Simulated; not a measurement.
# SiC: a relaxation, part 2 of 3

Aim: relax the cell and atoms of SiC.

DFT r2SCAN, scalar-relativistic, plane waves, PAW.

### 3 Full relaxation

File input.yaml:

```yaml
crystal:
  lattice:
    - [3.07662101, 0.0, 0.0]
    - [-1.53831051, 2.66443195, 0.0]
    - [0.0, 0.0, 15.09808432]
  atoms:
    - { symbol: Si, position: [0.33333333, 0.66666667, 0.83298615] }
    - { symbol: Si, position: [0.66666667, 0.33333333, 0.33298615] }
    - { symbol: Si, position: [0.66666667, 0.33333333, 0.6665006] }
    - { symbol: Si, position: [0.33333333, 0.66666667, 0.1665006] }
    - { symbol: Si, position: [0.0, 0.0, 0.49972942] }
    - { symbol: Si, position: [0.0, 0.0, 0.99972942] }
    - { symbol: C, position: [0.0, 0.0, 0.87436641] }
    - { symbol: C, position: [0.0, 0.0, 0.37436641] }
    - { symbol: C, position: [0.33333333, 0.66666667, 0.70799678] }
    - { symbol: C, position: [0.66666667, 0.33333333, 0.20799678] }
    - { symbol: C, position: [0.66666667, 0.33333333, 0.54152164] }
    - { symbol: C, position: [0.33333333, 0.66666667, 0.04152164] }
basis:
  ecutwfc: 500
kpoints:
  mp_grid: { grid: [12, 12, 2] }
hamiltonian:
  xc: r2scan
scf:
  occupations: { method: gaussian, width: 0.02 }
output:
  forces: true
  stress: true
  eigenvalues: true
  write_density: true
  write_potential: true
  elf: true
  volumetric_format: npy
relax:
  adjacent_minimum: "off"
  f_tol: 0.005
  max_steps: 80
  cell: { stress_tol: 0.05 }
```

Run with:

```sh
$ dft run input.yaml --threads 8 --pin off --max-ram 20480MiB --backend cpu --events-out ev --progress --plain --runs-dir out
```

The program printed:

```text
Warning: RAYON_NUM_THREADS=8 ignored (pool sized by the plan → 8); use --threads N
Engine: dft, x86_64-unknown-linux-gnu
Pseudopotentials: kind: paw
Pseudopotential: Si, paw, valence charge 4, recommended cutoff 500 eV (meta_gga), Si.paw
Pseudopotential: C, paw, valence charge 4, recommended cutoff 500 eV (meta_gga), C.paw
Functional definition: r2SCAN
  parameter k0 = 0.174
  parameter k1 = 0.065
  parameter a1 = 4.9479
  exchange = r2scan_x(k0 = k0, k1 = k1, a1 = a1)
  correlation = r2scan_c
Crystal: 12 atoms, lattice volume = 123.766 Å³
Basis set: ecut = 500 eV, 3199 PW (Γ), exchange–correlation on 96×96×480 points (64 copies of the dense FFT grid, shifted against one another)
Bands: 36, of which v1, the nominal top of the filled ones, is band 24 counted from 1 (23 counted from 0)
Symmetry: 12 space group operations
Space group: P63mc (ITA 186), of the structure as read, at distance tolerance 5.0e-5 Å
k-points: 38 of 288
Non-local potential: Si, projectors of the file, l = 0: 2, l = 1: 2, l = 2: 2
Non-local potential: C, projectors of the file, l = 0: 2, l = 1: 2, l = 2: 1
PAW form: soft (Blöchl's): semilocal exchange-correlation on the pseudo side does not see the compensation charge
PAW frozen core: Si, regenerated for the run's functional (the file was generated under x = pbe(κ = 0.804, μ = 0.2195149727645171), c = pbe(β = 0.06672455060314922))
PAW frozen core: C, regenerated for the run's functional (the file was generated under x = pbe(κ = 0.804, μ = 0.2195149727645171), c = pbe(β = 0.06672455060314922))
PAW one-centre angular grid: Si, 302 points (default); XC on 160 Gauss nodes
PAW one-centre angular grid: C, 302 points (default); XC on 239 of its mesh's 2573 points in the sphere
Initial density: superposition of atomic densities (neutral atoms: chi_scale 0, normalization atom), corrected by the library's trained network
Initial wavefunctions: pseudopotential atomic-orbital guess
Functional: x = r2scan, c = r2scan; τ floored in thin density (d = 2e-4 eV/Å³)
SCF iter   1: F=—  HF=-5347.739293 eV  |F-HF|=—  |Δ(HF+E_count)|=         —  Δρ=5.84e-3  dr2=2.81e-2  dr2_τ=1.17e0  ethr=1.77e-3  ⟨swp⟩=7.2  Hψ=7330  notcnv=0  defer=16
preconditioner: auto → none  [insulator: Δε(μ)=2.335 eV  Ē_g=12.812 eV  σ=0.020 eV  W_gap=1.00  n_scr=10 (ndim 8)  ℏωp=23.1 eV  f_vac=0.000  D(μ)=0.00/eV (n_scr^D=0)  ε∞_Penn≈4.3]
SCF iter   2: F=—  HF=-5348.006042 eV  |F-HF|=—  |Δ(HF+E_count)|=   2.67e-1  Δρ=4.04e-3  dr2=1.10e-2  dr2_τ=2.23e-4  ethr=5.86e-5  ⟨swp⟩=3.0  Hψ=2960  notcnv=0  defer=268
SCF iter   3: F=—  HF=-5348.007594 eV  |F-HF|=—  |Δ(HF+E_count)|=   1.55e-3  Δρ=1.51e-3  dr2=8.28e-3  dr2_τ=1.99e-4  ethr=2.30e-5  ⟨swp⟩=2.6  Hψ=2225  notcnv=0  defer=268
SCF iter   4: F=—  HF=-5348.006134 eV  |F-HF|=—  |Δ(HF+E_count)|=   1.46e-3  Δρ=5.24e-4  dr2=1.06e-3  dr2_τ=2.76e-5  ethr=1.73e-5  ⟨swp⟩=2.7  Hψ=1948  notcnv=0  defer=268
SCF iter   5: F=—  HF=-5348.005929 eV  |F-HF|=—  |Δ(HF+E_count)|=   2.05e-4  Δρ=1.35e-4  dr2=1.97e-5  dr2_τ=2.91e-6  ethr=2.21e-6  ⟨swp⟩=2.1  Hψ=1710  notcnv=0  defer=268
SCF iter   6: F=—  HF=-5348.005889 eV  |F-HF|=—  |Δ(HF+E_count)|=   3.96e-5  Δρ=4.46e-5  dr2=1.02e-6  dr2_τ=6.25e-8  ethr=4.11e-8  ⟨swp⟩=2.1  Hψ=2143  notcnv=0  defer=268
SCF iter   7: F=—  HF=-5348.005890 eV  |F-HF|=—  |Δ(HF+E_count)|=   6.78e-7  Δρ=1.27e-5  dr2=2.86e-7  dr2_τ=3.22e-9  ethr=2.13e-9  ⟨swp⟩=2.3  Hψ=1850  notcnv=0  defer=268
SCF iter   8: F=-5348.005890 eV  HF=-5348.005890 eV  |F-HF|=5.67e-9  |Δ(HF+E_count)|=   7.62e-9  Δρ=5.90e-6  dr2=2.60e-8  dr2_τ=8.43e-10  ethr=2.08e-10  ⟨swp⟩=15.5  Hψ=10183  notcnv=0
SCF 1 converged in 8 iterations: F = -5348.005890 eV  dr2 = 2.60e-8
relax step   1: F+E_penalty+E_count = -5348.00588984 eV  Δ(F+E_penalty+E_count) = +0.000e0 eV  max|allowed force component| = 6.487e-3 eV/Å  Δτ_max = 0.0000 Å  P = +0.408 GPa  Ω = 123.766 Å³  (8 SCF iters, dr2 threshold 1.00e-7 eV, accepted)
Crystal: 12 atoms, lattice volume = 123.888 Å³
Initial density: handed on by an earlier stage of this run
Initial wavefunctions: those handed on with the density
iter 1 solved again at ethr=1.78e-7 eV; its pass at ethr=3.10e-3 eV (dr2=8.55e-5 eV) is discarded
SCF iter   1: F=—  HF=-5348.006099 eV  |F-HF|=—  |Δ(HF+E_count)|=         —  Δρ=2.26e-4  dr2=7.89e-5  dr2_τ=2.32e-5  ethr=1.78e-7  ⟨swp⟩=1.4  Hψ=4440  notcnv=0
preconditioner: auto → none  [insulator: Δε(μ)=2.386 eV  Ē_g=12.796 eV  σ=0.020 eV  W_gap=1.00  n_scr=10 (ndim 8)  ℏωp=23.1 eV  f_vac=0.000  D(μ)=0.00/eV (n_scr^D=0)  ε∞_Penn≈4.3]
SCF iter   2: F=—  HF=-5348.006099 eV  |F-HF|=—  |Δ(HF+E_count)|=   8.25e-7  Δρ=4.53e-5  dr2=1.94e-6  dr2_τ=1.65e-6  ethr=1.64e-7  ⟨swp⟩=2.0  Hψ=2210  notcnv=0
SCF iter   3: F=—  HF=-5348.006100 eV  |F-HF|=—  |Δ(HF+E_count)|=   6.51e-7  Δρ=2.06e-5  dr2=5.06e-7  dr2_τ=1.41e-8  ethr=9.06e-10  ⟨swp⟩=12.5  Hψ=10641  notcnv=0
SCF iter   4: F=—  HF=-5348.006100 eV  |F-HF|=—  |Δ(HF+E_count)|=   2.32e-7  Δρ=1.12e-5  dr2=7.70e-7  dr2_τ=1.41e-8  ethr=9.06e-10  ⟨swp⟩=11.8  Hψ=9656  notcnv=0
SCF iter   5: F=-5348.006100 eV  HF=-5348.006100 eV  |F-HF|=9.82e-10  |Δ(HF+E_count)|=   1.76e-7  Δρ=2.42e-6  dr2=4.53e-9  dr2_τ=2.70e-10  ethr=9.06e-10  ⟨swp⟩=7.2  Hψ=8338  notcnv=0
SCF 2 converged in 5 iterations: F = -5348.006100 eV  dr2 = 4.53e-9
relax step   2: F+E_penalty+E_count = -5348.00610019 eV  Δ(F+E_penalty+E_count) = -2.104e-4 eV  max|allowed force component| = 2.134e-3 eV/Å  Δτ_max = 0.0001 Å  P = +0.183 GPa  Ω = 123.888 Å³  energy of the carried Pulay correction = -1.579e-5 eV  (5 SCF iters, dr2 threshold 4.35e-7 eV, accepted)
Crystal: 12 atoms, lattice volume = 123.987 Å³
iter 1 solved again at ethr=1.15e-7 eV; its pass at ethr=3.10e-3 eV (dr2=5.52e-5 eV) is discarded
SCF iter   1: F=—  HF=-5348.006143 eV  |F-HF|=—  |Δ(HF+E_count)|=         —  Δρ=1.81e-4  dr2=5.08e-5  dr2_τ=1.53e-5  ethr=1.15e-7  ⟨swp⟩=1.1  Hψ=4412  notcnv=0
preconditioner: auto → none  [insulator: Δε(μ)=2.386 eV  Ē_g=12.790 eV  σ=0.020 eV  W_gap=1.00  n_scr=10 (ndim 8)  ℏωp=23.1 eV  f_vac=0.000  D(μ)=0.00/eV (n_scr^D=0)  ε∞_Penn≈4.3]
SCF iter   2: F=—  HF=-5348.006144 eV  |F-HF|=—  |Δ(HF+E_count)|=   5.45e-7  Δρ=3.53e-5  dr2=1.21e-6  dr2_τ=1.06e-6  ethr=1.06e-7  ⟨swp⟩=2.0  Hψ=2209  notcnv=0
SCF iter   3: F=—  HF=-5348.006144 eV  |F-HF|=—  |Δ(HF+E_count)|=   4.07e-7  Δρ=1.62e-5  dr2=3.06e-7  dr2_τ=7.82e-9  ethr=1.83e-10  ⟨swp⟩=12.1  Hψ=10277  notcnv=0
SCF iter   4: F=—  HF=-5348.006145 eV  |F-HF|=—  |Δ(HF+E_count)|=   1.42e-7  Δρ=8.38e-6  dr2=4.50e-7  dr2_τ=7.71e-9  ethr=1.83e-10  ⟨swp⟩=10.5  Hψ=8672  notcnv=0
SCF iter   5: F=-5348.006144 eV  HF=-5348.006144 eV  |F-HF|=6.16e-10  |Δ(HF+E_count)|=   1.05e-7  Δρ=1.95e-6  dr2=2.94e-9  dr2_τ=1.79e-10  ethr=1.83e-10  ⟨swp⟩=7.1  Hψ=8271  notcnv=0
SCF 3 converged in 5 iterations: F = -5348.006144 eV  dr2 = 2.94e-9
relax step   3: F+E_penalty+E_count = -5348.00614445 eV  Δ(F+E_penalty+E_count) = -4.426e-5 eV  max|allowed force component| = 9.642e-4 eV/Å  Δτ_max = 0.0001 Å  P = +0.000 GPa  Ω = 123.987 Å³  energy of the carried Pulay correction = -2.864e-5 eV  (5 SCF iters, dr2 threshold 8.79e-8 eV, accepted)
Initial wavefunctions: pseudopotential atomic-orbital guess (no wavefunctions were taken with the density)
iter 1 solved again at ethr=9.83e-8 eV; its pass at ethr=3.10e-3 eV (dr2=4.72e-5 eV) is discarded
SCF iter   1: F=—  HF=-5348.006213 eV  |F-HF|=—  |Δ(HF+E_count)|=         —  Δρ=3.04e-6  dr2=4.36e-9  dr2_τ=1.25e-9  ethr=9.83e-8  ⟨swp⟩=3.8  Hψ=11396  notcnv=0
eigensolver tolerance schedule: the retry pair's looser diagonalisation over-reported the residual by 10825.99 of it (diagonalisation noise at 0.52 of the residual, at the tolerance the schedule requests for it); recorded, not acted on — ethr = c·dr2/N_el stays at c = 1.0e-1
preconditioner: auto → none  [insulator: Δε(μ)=2.388 eV  Ē_g=12.791 eV  σ=0.020 eV  W_gap=1.00  n_scr=10 (ndim 8)  ℏωp=23.1 eV  f_vac=0.000  D(μ)=0.00/eV (n_scr^D=0)  ε∞_Penn≈4.3]
SCF iter   2: F=—  HF=-5348.006170 eV  |F-HF|=—  |Δ(HF+E_count)|=   4.23e-5  Δρ=1.14e-6  dr2=7.49e-10  dr2_τ=1.21e-10  ethr=9.07e-12  ⟨swp⟩=3.1  Hψ=3035  notcnv=0
SCF iter   3: F=—  HF=-5348.006170 eV  |F-HF|=—  |Δ(HF+E_count)|=  8.02e-10  Δρ=6.14e-7  dr2=1.91e-10  dr2_τ=4.13e-11  ethr=1.56e-12  ⟨swp⟩=2.4  Hψ=2168  notcnv=0
SCF iter   4: F=—  HF=-5348.006170 eV  |F-HF|=—  |Δ(HF+E_count)|=  3.37e-10  Δρ=3.36e-7  dr2=1.44e-10  dr2_τ=1.34e-11  ethr=1.00e-12  ⟨swp⟩=8.3  Hψ=6409  notcnv=0
SCF iter   5: F=-5348.006170 eV  HF=-5348.006170 eV  |F-HF|=4.55e-12  |Δ(HF+E_count)|=  4.46e-11  Δρ=1.15e-7  dr2=8.30e-12  dr2_τ=1.22e-12  ethr=1.00e-12  ⟨swp⟩=6.0  Hψ=5641  notcnv=0
SCF 4 converged in 5 iterations: F = -5348.006170 eV  dr2 = 8.30e-12
relax step   4: F+E_penalty+E_count = -5348.00617040 eV  Δ(F+E_penalty+E_count) = -2.595e-5 eV  max|allowed force component| = 9.618e-4 eV/Å  Δτ_max = 0.0000 Å  P = +0.000 GPa  Ω = 123.987 Å³  stress off target by 4.27e-3 GPa  SCF on the basis re-selected at this cell (its energy is not comparable with the rows above)  (5 SCF iters)
basis re-selected at this cell: Δ(F+E_penalty+E_count) = -2.595e-5 eV, ΔP = -0.000 GPa vs the last step (what re-selecting the basis moved, of the pressure what is left beyond the Pulay correction that the steps carried, after the strain that the cell walked since its last selection, with what the two solves' SCF thresholds leave and, on support functions, any second-order correction that the steps lacked; it is no measure of the basis error at this ecutwfc). This SCF's stress stands 4.27e-3 GPa from its target on what of the cell is left free (relax.cell.stress_tol is 5.00e-2 GPa) and its largest allowed force component is 9.62e-4 eV/Å (relax.f_tol is 5.00e-3 eV/Å): within both
SCF converged after 5 iterations
Free energy (F): -5348.006170 eV
Harris-Foulkes:  -5348.006170 eV  (|F-HF|=4.55e-12)
Internal energy: -5348.006170 eV  (E = F + TS)
E sigma→0 (E₀):  -5348.006170 eV
Fermi energy:    10.620020 eV
--- Per-component energies (eV) ---
  E_band       = 153.429176
  E_kinetic    = 816.322378
  E_local      = -622.911660  (includes V_loc(G=0)·N_el)
  E_nonlocal   = 302.181686
  E_hartree    = 195.595600
  E_xc         = -608.214957
  E_vxc        = -711.932672  (∫ρ·V_xc dr)
  E_paw        = -3721.741451  (= ΣΔE_a)
  E_vpaw       = -54.842479  (= ΣTr[D̂ρ^β])
  E_aug_tail   = 0.000049  (compensation charges beyond the density's cutoff)
  E_vtau       = 33.420703  (kinetic-family band-sum trace: ∫τ·v_τ [+ j·A + Jᵃ·Aᵃ] dr)
  E_ewald      = -1708.630575
  E_core_change = -0.607240  (= ΣΔE_core)
  E_smearing   = -0.000000  (= −TS)
  E_closure    = 0.000000  (closes the sum)
  Σ components = -5348.006170   (vs F -5348.006170, Δ=0.00e0)
--- Forces (eV/Å), atoms counted from 1 ---
  atom   1  Si     0.00000000     0.00000000    -0.00026316
  atom   2  Si    -0.00000000    -0.00000000    -0.00026316
  atom   3  Si     0.00000000     0.00000000     0.00024001
  atom   4  Si    -0.00000000    -0.00000000     0.00024001
  atom   5  Si     0.00000000     0.00000000    -0.00095785
  atom   6  Si    -0.00000000    -0.00000000    -0.00095785
  atom   7  C      0.00000000    -0.00000000     0.00007686
  atom   8  C     -0.00000000     0.00000000     0.00007686
  atom   9  C     -0.00000000    -0.00000000     0.00032938
  atom  10  C      0.00000000     0.00000000     0.00032938
  atom  11  C     -0.00000000    -0.00000000     0.00059818
  atom  12  C      0.00000000     0.00000000     0.00059818
  max |Σ_I F_I| component: 4.69e-5 eV/Å
--- Stress (GPa, compression-positive) ---
        0.002268       0.000000       0.000000
        0.000000       0.002268       0.000000
        0.000000       0.000000      -0.004272
  P = ⅓ Tr σ = 0.0001 GPa (0.001 kbar)
--- Band table (eV; the first three rows and the last of 38) ---
  k-point 0: bands = ["-6.8199", "-6.2792", "-6.2426", "-4.7047", "-4.6732", "-3.1896", "0.5449", "2.9250", "2.9690", "6.8950", "6.9258", "8.2231", "8.2231", "8.4199", "8.4199", "8.5338", "8.5338", "9.0251", "9.0251", "9.1107", "9.1107", "9.3901", "9.4261", "9.4261", "15.1685", "15.3460", "15.7529", "16.2702", "16.3109", "16.6885", "16.8721", "16.8721", "17.1182", "17.1182", "17.3484", "17.4195"]
  k-point 1: bands = ["-6.6792", "-6.6792", "-5.5825", "-5.5825", "-3.7208", "-3.7208", "1.3056", "1.3056", "4.9035", "4.9035", "8.2853", "8.2853", "8.2853", "8.2853", "8.6303", "8.6303", "8.7580", "8.7580", "8.7580", "8.7580", "9.3260", "9.3260", "9.3260", "9.3260", "15.2378", "15.2378", "15.9906", "15.9906", "16.6901", "16.6901", "16.9698", "16.9698", "16.9698", "16.9698", "17.3799", "17.3799"]
  k-point 2: bands = ["-6.6948", "-6.1561", "-6.1190", "-4.5882", "-4.5566", "-3.0855", "0.6597", "3.0049", "3.0491", "6.8379", "6.8776", "7.5223", "7.8064", "7.9099", "7.9760", "8.2296", "8.3156", "8.5647", "8.6503", "8.9273", "8.9616", "8.9941", "9.3095", "9.3756", "15.4730", "15.6816", "15.9136", "16.3719", "16.5018", "16.6216", "16.7618", "16.9630", "17.1661", "17.2209", "17.3047", "17.3852"]
  k-point 37: bands = ["-2.1966", "-2.1966", "-2.0718", "-2.0718", "-2.0355", "-2.0355", "1.7237", "1.7237", "1.8892", "1.8892", "2.2900", "2.2900", "3.4349", "3.4349", "3.9898", "3.9898", "4.4214", "4.4214", "6.2590", "6.2590", "6.6882", "6.6882", "7.0781", "7.0781", "13.5322", "13.5322", "14.2478", "14.2478", "15.4266", "15.4266", "17.4130", "17.4130", "18.6994", "18.6994", "19.4590", "19.4590"]
--- Relaxed structure (3 steps of the walk, 3 accepted, 1 SCFs on fresh bases) ---
  F+E_penalty+E_count = -5348.00617040 eV   max|allowed force component| = 9.618e-4 eV/Å   (the final SCF, on the basis selected at the relaxed cell)
  cell:  # Å, volume = 123.9871 Å³
    - [3.078470272034064, 2.8884863938742994e-9, 2.3532245026464097e-34]
    - [-1.5392351385185346, 2.6660334589324477, 1.4834516678475849e-34]
    - [1.154811782873676e-33, 1.5073332744877453e-33, 15.106915022286346]
  atoms:
    - { symbol: Si, position: [0.3333333333333333, 0.6666666666666666, 0.832986052264401] }
    - { symbol: Si, position: [0.6666666666666666, 0.3333333333333333, 0.33298605226440103] }
    - { symbol: Si, position: [0.6666666666666666, 0.3333333333333333, 0.666501265872428] }
    - { symbol: Si, position: [0.3333333333333333, 0.6666666666666666, 0.166501265872428] }
    - { symbol: Si, position: [4.997742683336681e-34, 8.67395368082001e-34, 0.4997218498079016] }
    - { symbol: Si, position: [2.1663500596744702e-34, -8.673953688581873e-34, 0.9997218498079016] }
    - { symbol: C, position: [-1.9769452114347413e-34, -1.4456589474916036e-33, 0.8743670468792312] }
    - { symbol: C, position: [1.887415821331594e-34, 1.8311680002228486e-33, 0.37436704687923134] }
    - { symbol: C, position: [0.3333333333333333, 0.6666666666666666, 0.7079969703874601] }
    - { symbol: C, position: [0.6666666666666666, 0.3333333333333333, 0.2079969703874601] }
    - { symbol: C, position: [0.6666666666666666, 0.3333333333333333, 0.5415278147885779] }
    - { symbol: C, position: [0.3333333333333333, 0.6666666666666666, 0.04152781478857784] }
```

Run time: 31 s. Hardware: 8 threads of Intel Xeon at 2.50GHz (Skylake/Cascade Lake), shared host; peak memory 0.91 GiB.

Relaxation path:

```
step  E - E(step 1) (eV/cell)  largest force component (eV/Å)  pressure (GPa)  volume (Å³)
   1                   0.0000                          0.0065            0.41       123.77
   2                  -0.0002                          0.0021            0.18       123.89
   3                  -0.0003                          0.0010            0.00       123.99
   4                  -0.0003                          0.0010            0.00       123.99
```

Step 1 is the start. Step 4 repeats the geometry before it on a plane-wave basis chosen anew for that cell, so its energy need not be comparable with the rows above.

|  | before | after | change |
| --- | --- | --- | --- |
| a (Å) | 3.077 | 3.078 | +0.1 % |
| b (Å) | 3.077 | 3.078 | +0.1 % |
| c (Å) | 15.098 | 15.107 | +0.1 % |
| volume (Å³/atom) | 10.31 | 10.33 | +0.2 % |
| shortest distance (Å) | 1.883 | 1.884 | +0.1 % |
| space group (0.01 Å) | P6_3mc | P6_3mc | same |

The run keeps the 12 symmetry operations of the start, so it could not have lowered the symmetry.

Density in a lattice plane of the grid's cell (edges 3.08 and 15.11 Å, at 0.000 of the third edge), which holds Si and C.

Values in e/Å³, 12 rows by 6 columns:
```
1.34 0.76 0.24 0.11 0.24 0.76
1.03 0.78 0.43 0.27 0.43 0.78
0.05 0.09 0.23 0.36 0.23 0.09
0.08 0.16 0.43 0.68 0.43 0.16
0.13 0.16 0.23 0.29 0.23 0.16
0.04 0.28 0.43 0.36 0.43 0.28
1.34 0.76 0.24 0.11 0.24 0.76
1.03 0.78 0.43 0.27 0.43 0.78
0.05 0.09 0.23 0.36 0.23 0.09
0.08 0.16 0.43 0.68 0.43 0.16
0.13 0.16 0.23 0.29 0.23 0.16
0.04 0.28 0.43 0.36 0.43 0.28
```
Columns run along the first of these edges and rows up along the second, over one cell in 6 and 12 even steps from the bottom left corner. Atoms in the plane (fractional): Si at (0.00, 0.50), Si at (0.00, 1.00), C at (1.00, 0.87), C at (0.00, 0.37).

ELF in the same plane.

Values, 12 rows by 6 columns:
```
0.85 0.80 0.42 0.08 0.42 0.80
0.63 0.79 0.73 0.30 0.73 0.79
0.01 0.07 0.42 0.65 0.42 0.07
0.05 0.25 0.74 0.88 0.74 0.25
0.14 0.24 0.42 0.49 0.42 0.24
0.57 0.31 0.75 0.65 0.75 0.31
0.85 0.80 0.42 0.08 0.42 0.80
0.63 0.79 0.73 0.30 0.73 0.79
0.01 0.07 0.42 0.65 0.42 0.07
0.05 0.25 0.74 0.88 0.74 0.25
0.14 0.24 0.42 0.49 0.42 0.24
0.57 0.31 0.75 0.65 0.75 0.31
```
Columns run along the first of these edges and rows up along the second, over one cell in 6 and 12 even steps from the bottom left corner. Atoms in the plane (fractional): Si at (0.00, 0.50), Si at (0.00, 1.00), C at (1.00, 0.87), C at (0.00, 0.37).

Both are smooth fields of the valence electrons: close to the nuclei they are not physical.

Outside the cores ELF peaks at 0.94 on the C–Si line, 0.9 Å from C.

[end of part 2 of 3]
